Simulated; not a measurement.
# NH3: geometry and frequencies at several levels, part 1 of 2

Wanted for NH3: geometry and frequencies at several levels.

Program: an electronic-structure code. Level of theory: the levels named in each step. These are calculated values, not measurements.

**The experiment to reproduce.**

From a printed reference work, data compilation, for the gas of H3N: rotational constant 9.941 cm⁻¹.

From NIST CCCBDB Release 22 (SRD 101), experimental dipoles, for the gas of H3N: dipole moment 1.476 D.

How close the calculation comes is told below.

**1. The system as given**

Bond lengths: N1–H2 1.013 Å, N1–H3 1.013 Å, N1–H4 1.013 Å. Angles: H2–N1–H3 107.7°, H2–N1–H4 107.7°, H3–N1–H4 107.7°.

As a file:

```xyz
4

N     0.0006   -0.0012    0.0651
H    -0.5814   -0.7399   -0.3103
H    -0.3594    0.8796   -0.2811
H     0.9323   -0.1221   -0.3128
```

**2. A rough first relaxation, PBE-D4/def2-SVP**

This run stands in another session on the same molecule. It ended at:

```xyz
4

N     0.0011   -0.0021    0.1107
H    -0.5781   -0.7352   -0.3255
H    -0.3575    0.8747   -0.2965
H     0.9266   -0.1211   -0.3280
```

**3. Relaxation, HF/STO-3G**

Input file input.yaml:

```yaml
crystal:
  periodic: [false, false, false]
  atoms:
    - { symbol: "N", position_ang: [0.00106565, -0.00213406, 0.1107076] }
    - { symbol: H, position_ang: [-0.57812833, -0.7352211, -0.32547357] }
    - { symbol: H, position_ang: [-0.35747013, 0.87467282, -0.29647381] }
    - { symbol: H, position_ang: [0.92657281, -0.12108766, -0.32795022] }
basis:
  gaussian: { orbitals: STO-3G }
hamiltonian:
  xc: hf
relax:
  f_tol: 0.002
  max_steps: 150
```

Launch:

```sh
dft run input.yaml --threads 1 --pin off --max-ram 2560MiB --backend cpu --events-out ev --progress --plain --runs-dir out
```

Output, shortened:

```text
Warning: RAYON_NUM_THREADS=1 ignored (pool sized by the plan → 1); use --threads N
[...]
Functional definition: HF
[...]
108 factors; integrals over basis functions are off by at most 1.1e-6 eV
[...]
mean field -1509.01858305 eV, -55.4554100777 hartree, gradient 3.5e-5 eV, S^2 0.000000; 0 other end points of the search recorded, 0 dependent functions left out
[...]
reference -1509.01858305 eV, -55.4554100777 hartree; 5, 5 occupied and 3, 3 virtual orbitals, 108 factors
relax step   1: F+E_penalty+E_count = -1509.01858305 eV  Δ(F+E_penalty+E_count) = +0.000e0 eV  max|allowed force component| = 8.777e-2 eV/Å  Δτ_max = 0.0000 Å  (22 SCF iters, accepted)
[...]
relax step   2: F+E_penalty+E_count = -1509.01884399 eV  Δ(F+E_penalty+E_count) = -2.609e-4 eV  max|allowed force component| = 8.794e-3 eV/Å  Δτ_max = 0.0025 Å  (20 SCF iters, accepted)
[...]
relax step   3: F+E_penalty+E_count = -1509.01884714 eV  Δ(F+E_penalty+E_count) = -3.150e-6 eV  max|allowed force component| = 9.930e-4 eV/Å  Δτ_max = 0.0003 Å  (20 SCF iters, accepted)
108 factors; integrals over basis functions are off by at most 1.1e-6 eV
[...]
mean field -1509.01884714 eV, -55.4554197828 hartree, gradient 8.6e-6 eV, S^2 0.000000; 1 other end points of the search recorded, 0 dependent functions left out
[...]
reference -1509.01884714 eV, -55.4554197828 hartree; 5, 5 occupied and 3, 3 virtual orbitals, 108 factors
Total energy: -1509.01884714 eV, -55.4554197828 hartree
Atom 0 at     0.001054    -0.002113     0.109577 Å, force     0.000009    -0.000020     0.000993 eV/Å
Atom 1 at    -0.579506    -0.737009    -0.325118 Å, force    -0.000149    -0.000182    -0.000333 eV/Å
Atom 2 at    -0.358317     0.876752    -0.296049 Å, force    -0.000093     0.000228    -0.000326 eV/Å
Atom 3 at     0.928809    -0.121400    -0.327601 Å, force     0.000234    -0.000026    -0.000334 eV/Å
Dipole moment:    -0.003721     0.007543    -0.390421 e Å
```

Wall time 0.31 s (1 thread of Arm Neoverse V1, shared host); peak memory 0.07 GiB.

The steps of the relaxation:

| step | E - E(step 1) (eV) | largest force component (eV/Å) |
| --- | --- | --- |
| 1 | 0.0000 | 0.0878 |
| 2 | -0.0003 | 0.0088 |
| 3 | -0.0003 | 0.0010 |

Step 1 is the start.

Before: Bond lengths: N1–H2 1.031 Å, N1–H3 1.031 Å, N1–H4 1.031 Å. Angles: H2–N1–H3 104.0°, H2–N1–H4 104.0°, H3–N1–H4 104.0°.

After: Bond lengths: N1–H2 1.033 Å, N1–H3 1.033 Å, N1–H4 1.033 Å. Angles: H2–N1–H3 104.2°, H2–N1–H4 104.2°, H3–N1–H4 104.2°.

**4. Frequencies, HF/STO-3G**

Input file input.yaml:

```yaml
crystal:
  periodic: [false, false, false]
  atoms:
    - { symbol: "N", position_ang: [0.00105435, -0.00211289, 0.10957695] }
    - { symbol: H, position_ang: [-0.57950612, -0.73700903, -0.32511767] }
    - { symbol: H, position_ang: [-0.35831697, 0.87675153, -0.29604865] }
    - { symbol: H, position_ang: [0.92880874, -0.12139961, -0.32760063] }
basis:
  gaussian: { orbitals: STO-3G }
hamiltonian:
  xc: hf
phonons: {}
```

Launch:

```sh
dft run input.yaml --threads 1 --pin off --max-ram 2560MiB --backend cpu --events-out ev --progress --plain --runs-dir out
```

Output, shortened:

```text
Warning: RAYON_NUM_THREADS=1 ignored (pool sized by the plan → 1); use --threads N
[...]
[... 1 set-up line as earlier in the session ...]
[...]
108 factors; integrals over basis functions are off by at most 1.1e-6 eV
[...]
mean field -1509.01884714 eV, -55.4554197828 hartree, gradient 3.5e-5 eV, S^2 0.000000; 0 other end points of the search recorded, 0 dependent functions left out
[...]
reference -1509.01884714 eV, -55.4554197828 hartree; 5, 5 occupied and 3, 3 virtual orbitals, 108 factors
[...]
108 factors; integrals over basis functions are off by at most 1.1e-6 eV
[...]
mean field -1509.01859242 eV, -55.4554104217 hartree, gradient 7.3e-7 eV, S^2 0.000000; 0 other end points of the search recorded, 0 dependent functions left out
[...]
reference -1509.01859242 eV, -55.4554104217 hartree; 5, 5 occupied and 3, 3 virtual orbitals, 108 factors
[...]
108 factors; integrals over basis functions are off by at most 1.1e-6 eV
[...]
reference -1509.01881422 eV, -55.4554185727 hartree; 5, 5 occupied and 3, 3 virtual orbitals, 108 factors
[...]
108 factors; integrals over basis functions are off by at most 1.1e-6 eV
mean field -1509.01881565 eV, -55.4554186254 hartree, gradient 7.3e-7 eV, S^2 0.000000; 0 other end points of the search recorded, 0 dependent functions left out
[...]
reference -1509.01881565 eV, -55.4554186254 hartree; 5, 5 occupied and 3, 3 virtual orbitals, 108 factors
Total energy: -1509.01884714 eV, -55.4554197828 hartree
Atom 0 at     0.001054    -0.002113     0.109577 Å, force     0.000009    -0.000021     0.001008 eV/Å
Atom 1 at    -0.579506    -0.737009    -0.325118 Å, force    -0.000150    -0.000182    -0.000338 eV/Å
Atom 2 at    -0.358317     0.876752    -0.296049 Å, force    -0.000094     0.000229    -0.000331 eV/Å
Atom 3 at     0.928809    -0.121400    -0.327601 Å, force     0.000235    -0.000026    -0.000339 eV/Å
Dipole moment:    -0.003721     0.007543    -0.390421 e Å
Vibrations: 1411.34 2076.09 2076.09 3833.04 4107.97 4107.98 cm⁻¹, zero-point energy 1.091835 eV
```

Run time: 0.53 s. Hardware: 1 thread of Arm Neoverse V1, shared host; peak memory 0.062 GiB.

Harmonic frequencies (cm⁻¹; negative: imaginary): 1411, 2076, 2076, 3833, 4108, 4108.

**5. Relaxation, HF/6-31G***

Input file input.yaml:

```yaml
crystal:
  periodic: [false, false, false]
  atoms:
    - { symbol: "N", position_ang: [0.00106565, -0.00213406, 0.1107076] }
    - { symbol: H, position_ang: [-0.57812833, -0.7352211, -0.32547357] }
    - { symbol: H, position_ang: [-0.35747013, 0.87467282, -0.29647381] }
    - { symbol: H, position_ang: [0.92657281, -0.12108766, -0.32795022] }
basis:
  gaussian: { orbitals: "6-31G*" }
hamiltonian:
  xc: hf
relax:
  f_tol: 0.002
  max_steps: 150
```

Launch:

```sh
dft run input.yaml --threads 1 --pin off --max-ram 2560MiB --backend cpu --events-out ev --progress --plain --runs-dir out
```

Output, shortened:

```text
Warning: RAYON_NUM_THREADS=1 ignored (pool sized by the plan → 1); use --threads N
[...]
[... 1 set-up line as earlier in the session ...]
[...]
258 factors; integrals over basis functions are off by at most 4.2e-4 eV
[...]
mean field -1528.79249440 eV, -56.1820879163 hartree, gradient 8.0e-6 eV, S^2 0.000000; 0 other end points of the search recorded, 0 dependent functions left out
[...]
reference -1528.79249440 eV, -56.1820879163 hartree; 5, 5 occupied and 16, 16 virtual orbitals, 258 factors
relax step   1: F+E_penalty+E_count = -1528.79249440 eV  Δ(F+E_penalty+E_count) = +0.000e0 eV  max|allowed force component| = 1.849e0 eV/Å  Δτ_max = 0.0000 Å  (26 SCF iters, accepted)
[...]
relax step   3: F+E_penalty+E_count = -1528.85387927 eV  Δ(F+E_penalty+E_count) = -9.243e-3 eV  max|allowed force component| = 7.288e-2 eV/Å  Δτ_max = 0.0183 Å  (20 SCF iters, accepted)
[...]
relax step   4: F+E_penalty+E_count = -1528.85424240 eV  Δ(F+E_penalty+E_count) = -3.631e-4 eV  max|allowed force component| = 1.659e-3 eV/Å  Δτ_max = 0.0050 Å  (20 SCF iters, accepted)
258 factors; integrals over basis functions are off by at most 4.1e-4 eV
[...]
mean field -1528.85424240 eV, -56.1843571137 hartree, gradient 1.7e-5 eV, S^2 0.000000; 1 other end points of the search recorded, 0 dependent functions left out
[...]
reference -1528.85424240 eV, -56.1843571137 hartree; 5, 5 occupied and 16, 16 virtual orbitals, 258 factors
Total energy: -1528.85424240 eV, -56.1843571137 hartree
Atom 0 at     0.000657    -0.001307     0.067845 Å, force    -0.000015     0.000025    -0.001399 eV/Å
Atom 1 at    -0.573923    -0.730251    -0.311123 Å, force     0.001035     0.001320     0.000483 eV/Å
Atom 2 at    -0.354825     0.868251    -0.282329 Å, force     0.000639    -0.001563     0.000430 eV/Å
Atom 3 at     0.920131    -0.120463    -0.313583 Å, force    -0.001659     0.000219     0.000486 eV/Å
Dipole moment:    -0.003809     0.007720    -0.399605 e Å
```

Run time: 0.65 s. Hardware: 1 thread of Arm Neoverse V1, shared host; peak memory 0.071 GiB.

Relaxation path:

| step | energy from step 1 (eV) | largest force component (eV/Å) |
| --- | --- | --- |
| 1 | 0.0000 | 1.8490 |
| 2 | -0.0521 | 0.7192 |
| 3 | -0.0614 | 0.0729 |
| 4 | -0.0617 | 0.0017 |

Step 1 is the start.

Before: Bond lengths: N1–H2 1.031 Å, N1–H3 1.031 Å, N1–H4 1.031 Å. Angles: H2–N1–H3 104.0°, H2–N1–H4 104.0°, H3–N1–H4 104.0°.

After: Bond lengths: N1–H2 1.003 Å, N1–H3 1.003 Å, N1–H4 1.003 Å. Angles: H2–N1–H3 107.2°, H2–N1–H4 107.2°, H3–N1–H4 107.2°.

**6. Frequencies, HF/6-31G***

Input file input.yaml:

```yaml
crystal:
  periodic: [false, false, false]
  atoms:
    - { symbol: "N", position_ang: [0.00065659, -0.00130665, 0.06784537] }
    - { symbol: H, position_ang: [-0.57392253, -0.73025126, -0.31112336] }
    - { symbol: H, position_ang: [-0.35482476, 0.86825055, -0.28232918] }
    - { symbol: H, position_ang: [0.9201307, -0.12046264, -0.31358282] }
basis:
  gaussian: { orbitals: "6-31G*" }
hamiltonian:
  xc: hf
phonons: {}
```

Launch:

```sh
dft run input.yaml --threads 1 --pin off --max-ram 2560MiB --backend cpu --events-out ev --progress --plain --runs-dir out
```

Output, shortened:

```text
Warning: RAYON_NUM_THREADS=1 ignored (pool sized by the plan → 1); use --threads N
[...]
[... 1 set-up line as earlier in the session ...]
[...]
258 factors; integrals over basis functions are off by at most 4.1e-4 eV
[...]
mean field -1528.85424240 eV, -56.1843571137 hartree, gradient 9.3e-6 eV, S^2 0.000000; 0 other end points of the search recorded, 0 dependent functions left out
[...]
reference -1528.85424240 eV, -56.1843571137 hartree; 5, 5 occupied and 16, 16 virtual orbitals, 258 factors
[...]
258 factors; integrals over basis functions are off by at most 4.1e-4 eV
[...]
mean field -1528.85401789 eV, -56.1843488630 hartree, gradient 4.5e-6 eV, S^2 0.000000; 0 other end points of the search recorded, 0 dependent functions left out
[...]
reference -1528.85401789 eV, -56.1843488630 hartree; 5, 5 occupied and 16, 16 virtual orbitals, 258 factors
[...]
258 factors; integrals over basis functions are off by at most 4.1e-4 eV
[...]
reference -1528.85422073 eV, -56.1843563174 hartree; 5, 5 occupied and 16, 16 virtual orbitals, 258 factors
[...]
258 factors; integrals over basis functions are off by at most 4.1e-4 eV
mean field -1528.85421842 eV, -56.1843562323 hartree, gradient 2.8e-6 eV, S^2 0.000000; 0 other end points of the search recorded, 0 dependent functions left out
[...]
reference -1528.85421842 eV, -56.1843562323 hartree; 5, 5 occupied and 16, 16 virtual orbitals, 258 factors
Total energy: -1528.85424240 eV, -56.1843571137 hartree
Atom 0 at     0.000657    -0.001307     0.067845 Å, force    -0.000015     0.000025    -0.001400 eV/Å
Atom 1 at    -0.573923    -0.730251    -0.311123 Å, force     0.001035     0.001320     0.000483 eV/Å
Atom 2 at    -0.354825     0.868251    -0.282329 Å, force     0.000639    -0.001563     0.000430 eV/Å
Atom 3 at     0.920131    -0.120463    -0.313583 Å, force    -0.001659     0.000219     0.000487 eV/Å
Dipole moment:    -0.003809     0.007720    -0.399605 e Å
Vibrations: 1208.85 1849.37 1849.37 3688.74 3821.73 3821.74 cm⁻¹, zero-point energy 1.006740 eV
```

It took 1.2 s on 1 thread of Arm Neoverse V1, shared host; peak memory 0.064 GiB.

Harmonic frequencies (cm⁻¹; negative: imaginary): 1209, 1849, 1849, 3689, 3822, 3822.

**7. Relaxation, LDA/def2-SVP**

Input file input.yaml:

```yaml
crystal:
  periodic: [false, false, false]
  atoms:
    - { symbol: "N", position_ang: [0.00106565, -0.00213406, 0.1107076] }
    - { symbol: H, position_ang: [-0.57812833, -0.7352211, -0.32547357] }
    - { symbol: H, position_ang: [-0.35747013, 0.87467282, -0.29647381] }
    - { symbol: H, position_ang: [0.92657281, -0.12108766, -0.32795022] }
basis:
  gaussian: { orbitals: def2-SVP }
hamiltonian:
  xc: lda
relax:
  f_tol: 0.002
  max_steps: 150
```

Launch:

```sh
dft run input.yaml --threads 1 --pin off --max-ram 2560MiB --backend cpu --events-out ev --progress --plain --runs-dir out
```

Output, shortened:

```text
Warning: RAYON_NUM_THREADS=1 ignored (pool sized by the plan → 1); use --threads N
[...]
Functional definition: SPW92
[...]
346 factors; their error is unknown
[...]
mean field -1524.44496499 eV, -56.0223191575 hartree, gradient 1.4e-6 eV, S^2 0.000000; 0 other end points of the search recorded, 0 dependent functions left out
[...]
reference -1524.44498597 eV, -56.0223199284 hartree; 5, 5 occupied and 24, 24 virtual orbitals, 346 factors
relax step   1: F+E_penalty+E_count = -1524.44496499 eV  Δ(F+E_penalty+E_count) = +0.000e0 eV  max|allowed force component| = 1.584e-1 eV/Å  Δτ_max = 0.0000 Å  (23 SCF iters, accepted)
[...]
relax step   3: F+E_penalty+E_count = -1524.44702958 eV  Δ(F+E_penalty+E_count) = -7.881e-4 eV  max|allowed force component| = 3.039e-2 eV/Å  Δτ_max = 0.0086 Å  (24 SCF iters, accepted)
[...]
relax step   4: F+E_penalty+E_count = -1524.44705247 eV  Δ(F+E_penalty+E_count) = -2.289e-5 eV  max|allowed force component| = 8.686e-4 eV/Å  Δτ_max = 0.0010 Å  (18 SCF iters, accepted)
346 factors; their error is unknown
mean field -1524.44705247 eV, -56.0223958710 hartree, gradient 4.4e-6 eV, S^2 0.000000; 1 other end points of the search recorded, 0 dependent functions left out
[...]
reference -1524.44707368 eV, -56.0223966503 hartree; 5, 5 occupied and 24, 24 virtual orbitals, 346 factors
Total energy: -1524.44707368 eV, -56.0223966503 hartree
Atom 0 at     0.000923    -0.001846     0.095789 Å, force     0.000008    -0.000017     0.000869 eV/Å
Atom 1 at    -0.582693    -0.741263    -0.320571 Å, force    -0.000507    -0.000645    -0.000297 eV/Å
Atom 2 at    -0.360265     0.881542    -0.291339 Å, force    -0.000314     0.000767    -0.000272 eV/Å
Atom 3 at     0.934075    -0.122203    -0.323068 Å, force     0.000813    -0.000106    -0.000299 eV/Å
Dipole moment:    -0.003593     0.007283    -0.376980 e Å
```

Wall time 1.2 s (1 thread of Arm Neoverse V1, shared host); peak memory 0.076 GiB.

Step by step:

```csv
step,E - E(step 1) (eV),largest force component (eV/Å)
1,0.0000,0.1584
2,-0.0013,0.1322
3,-0.0021,0.0304
4,-0.0021,0.0009
```

Step 1 is the start.

Before: Bond lengths: N1–H2 1.031 Å, N1–H3 1.031 Å, N1–H4 1.031 Å. Angles: H2–N1–H3 104.0°, H2–N1–H4 104.0°, H3–N1–H4 104.0°.

After: Bond lengths: N1–H2 1.030 Å, N1–H3 1.030 Å, N1–H4 1.030 Å. Angles: H2–N1–H3 105.4°, H2–N1–H4 105.4°, H3–N1–H4 105.4°.

**8. Frequencies, LDA/def2-SVP**

Input file input.yaml:

```yaml
crystal:
  periodic: [false, false, false]
  atoms:
    - { symbol: "N", position_ang: [0.00092297, -0.00184645, 0.09578908] }
    - { symbol: H, position_ang: [-0.58269331, -0.74126266, -0.32057141] }
    - { symbol: H, position_ang: [-0.3602648, 0.8815424, -0.29133942] }
    - { symbol: H, position_ang: [0.93407513, -0.12220329, -0.32306825] }
basis:
  gaussian: { orbitals: def2-SVP }
hamiltonian:
  xc: lda
phonons: {}
```

Launch:

```sh
dft run input.yaml --threads 1 --pin off --max-ram 2560MiB --backend cpu --events-out ev --progress --plain --runs-dir out
```

Output, shortened:

```text
Warning: RAYON_NUM_THREADS=1 ignored (pool sized by the plan → 1); use --threads N
[...]
[... 1 set-up line as earlier in the session ...]
[...]
346 factors; their error is unknown
[...]
mean field -1524.44705247 eV, -56.0223958710 hartree, gradient 5.8e-5 eV, S^2 0.000000; 0 other end points of the search recorded, 0 dependent functions left out
[...]
reference -1524.44707368 eV, -56.0223966503 hartree; 5, 5 occupied and 24, 24 virtual orbitals, 346 factors
[...]
346 factors; their error is unknown
[...]
mean field -1524.44687182 eV, -56.0223892323 hartree, gradient 1.3e-7 eV, S^2 0.000000; 0 other end points of the search recorded, 0 dependent functions left out
[...]
reference -1524.44689303 eV, -56.0223900116 hartree; 5, 5 occupied and 24, 24 virtual orbitals, 346 factors
[...]
346 factors; their error is unknown
[...]
reference -1524.44705282 eV, -56.0223958840 hartree; 5, 5 occupied and 24, 24 virtual orbitals, 346 factors
[...]
346 factors; their error is unknown
mean field -1524.44703284 eV, -56.0223951495 hartree, gradient 1.8e-6 eV, S^2 0.000000; 0 other end points of the search recorded, 0 dependent functions left out
[...]
reference -1524.44705404 eV, -56.0223959285 hartree; 5, 5 occupied and 24, 24 virtual orbitals, 346 factors
Total energy: -1524.44707368 eV, -56.0223966503 hartree
Atom 0 at     0.000923    -0.001846     0.095789 Å, force     0.000007    -0.000018     0.000865 eV/Å
Atom 1 at    -0.582693    -0.741263    -0.320571 Å, force    -0.000505    -0.000642    -0.000296 eV/Å
Atom 2 at    -0.360265     0.881542    -0.291339 Å, force    -0.000313     0.000766    -0.000271 eV/Å
Atom 3 at     0.934075    -0.122203    -0.323068 Å, force     0.000811    -0.000106    -0.000298 eV/Å
Dipole moment:    -0.003593     0.007283    -0.376980 e Å
Vibrations: 967.51 1572.55 1572.55 3380.90 3518.15 3518.16 cm⁻¹, zero-point energy 0.900733 eV
```

It took 2.5 s on 1 thread of Arm Neoverse V1, shared host; peak memory 0.07 GiB.

Harmonic frequencies (cm⁻¹; negative: imaginary): 968, 1573, 1573, 3381, 3518, 3518.

**9. Relaxation, PBE-D4/def2-SVP**

Input file input.yaml:

```yaml
crystal:
  periodic: [false, false, false]
  atoms:
    - { symbol: "N", position_ang: [0.00106565, -0.00213406, 0.1107076] }
    - { symbol: H, position_ang: [-0.57812833, -0.7352211, -0.32547357] }
    - { symbol: H, position_ang: [-0.35747013, 0.87467282, -0.29647381] }
    - { symbol: H, position_ang: [0.92657281, -0.12108766, -0.32795022] }
basis:
  gaussian: { orbitals: def2-SVP }
hamiltonian:
  xc: pbe
  dispersion: d4
relax:
  f_tol: 0.002
  max_steps: 150
```

Launch:

```sh
dft run input.yaml --threads 1 --pin off --max-ram 2560MiB --backend cpu --events-out ev --progress --plain --runs-dir out
```

Output, shortened:

```text
Warning: RAYON_NUM_THREADS=1 ignored (pool sized by the plan → 1); use --threads N
[...]
Functional definition: PBE
[...]
346 factors; their error is unknown
[...]
mean field -1535.62367189 eV, -56.4331290588 hartree, gradient 3.4e-6 eV, S^2 0.000000; 0 other end points of the search recorded, 0 dependent functions left out
[...]
reference -1535.62369435 eV, -56.4331298842 hartree; 5, 5 occupied and 24, 24 virtual orbitals, 346 factors
relax step   1: F+E_penalty+E_count = -1535.63523890 eV  Δ(F+E_penalty+E_count) = +0.000e0 eV  max|allowed force component| = 4.010e-3 eV/Å  Δτ_max = 0.0000 Å  (23 SCF iters, accepted)
[...]
relax step   2: F+E_penalty+E_count = -1535.63523998 eV  Δ(F+E_penalty+E_count) = -1.086e-6 eV  max|allowed force component| = 1.442e-3 eV/Å  Δτ_max = 0.0001 Å  (14 SCF iters, accepted)
346 factors; their error is unknown
[...]
mean field -1535.62367315 eV, -56.4331291050 hartree, gradient 4.0e-5 eV, S^2 0.000000; 1 other end points of the search recorded, 0 dependent functions left out
[...]
reference -1535.62369561 eV, -56.4331299304 hartree; 5, 5 occupied and 24, 24 virtual orbitals, 346 factors
Total energy: -1535.63526244 eV, -56.4335550038 hartree
Atom 0 at     0.001066    -0.002137     0.110819 Å, force     0.000005    -0.000039     0.001442 eV/Å
Atom 1 at    -0.578043    -0.735109    -0.325509 Å, force     0.000382     0.000507    -0.000471 eV/Å
Atom 2 at    -0.357417     0.874544    -0.296514 Å, force     0.000233    -0.000565    -0.000496 eV/Å
Atom 3 at     0.926433    -0.121068    -0.327986 Å, force    -0.000620     0.000097    -0.000475 eV/Å
Dipole moment:    -0.003523     0.007141    -0.369646 e Å
```

Run time: 0.93 s. Hardware: 1 thread of Arm Neoverse V1, shared host; peak memory 0.079 GiB.

Step by step:

| step | energy from step 1 (eV) | largest force component (eV/Å) |
| --- | --- | --- |
| 1 | 0.0000 | 0.0040 |
| 2 | 0.0000 | 0.0014 |

Step 1 is the start.

Before: Bond lengths: N1–H2 1.031 Å, N1–H3 1.031 Å, N1–H4 1.031 Å. Angles: H2–N1–H3 104.0°, H2–N1–H4 104.0°, H3–N1–H4 104.0°.

After: Bond lengths: N1–H2 1.031 Å, N1–H3 1.031 Å, N1–H4 1.031 Å. Angles: H2–N1–H3 104.0°, H2–N1–H4 104.0°, H3–N1–H4 104.0°.

(Continued in part 2 of 2.)
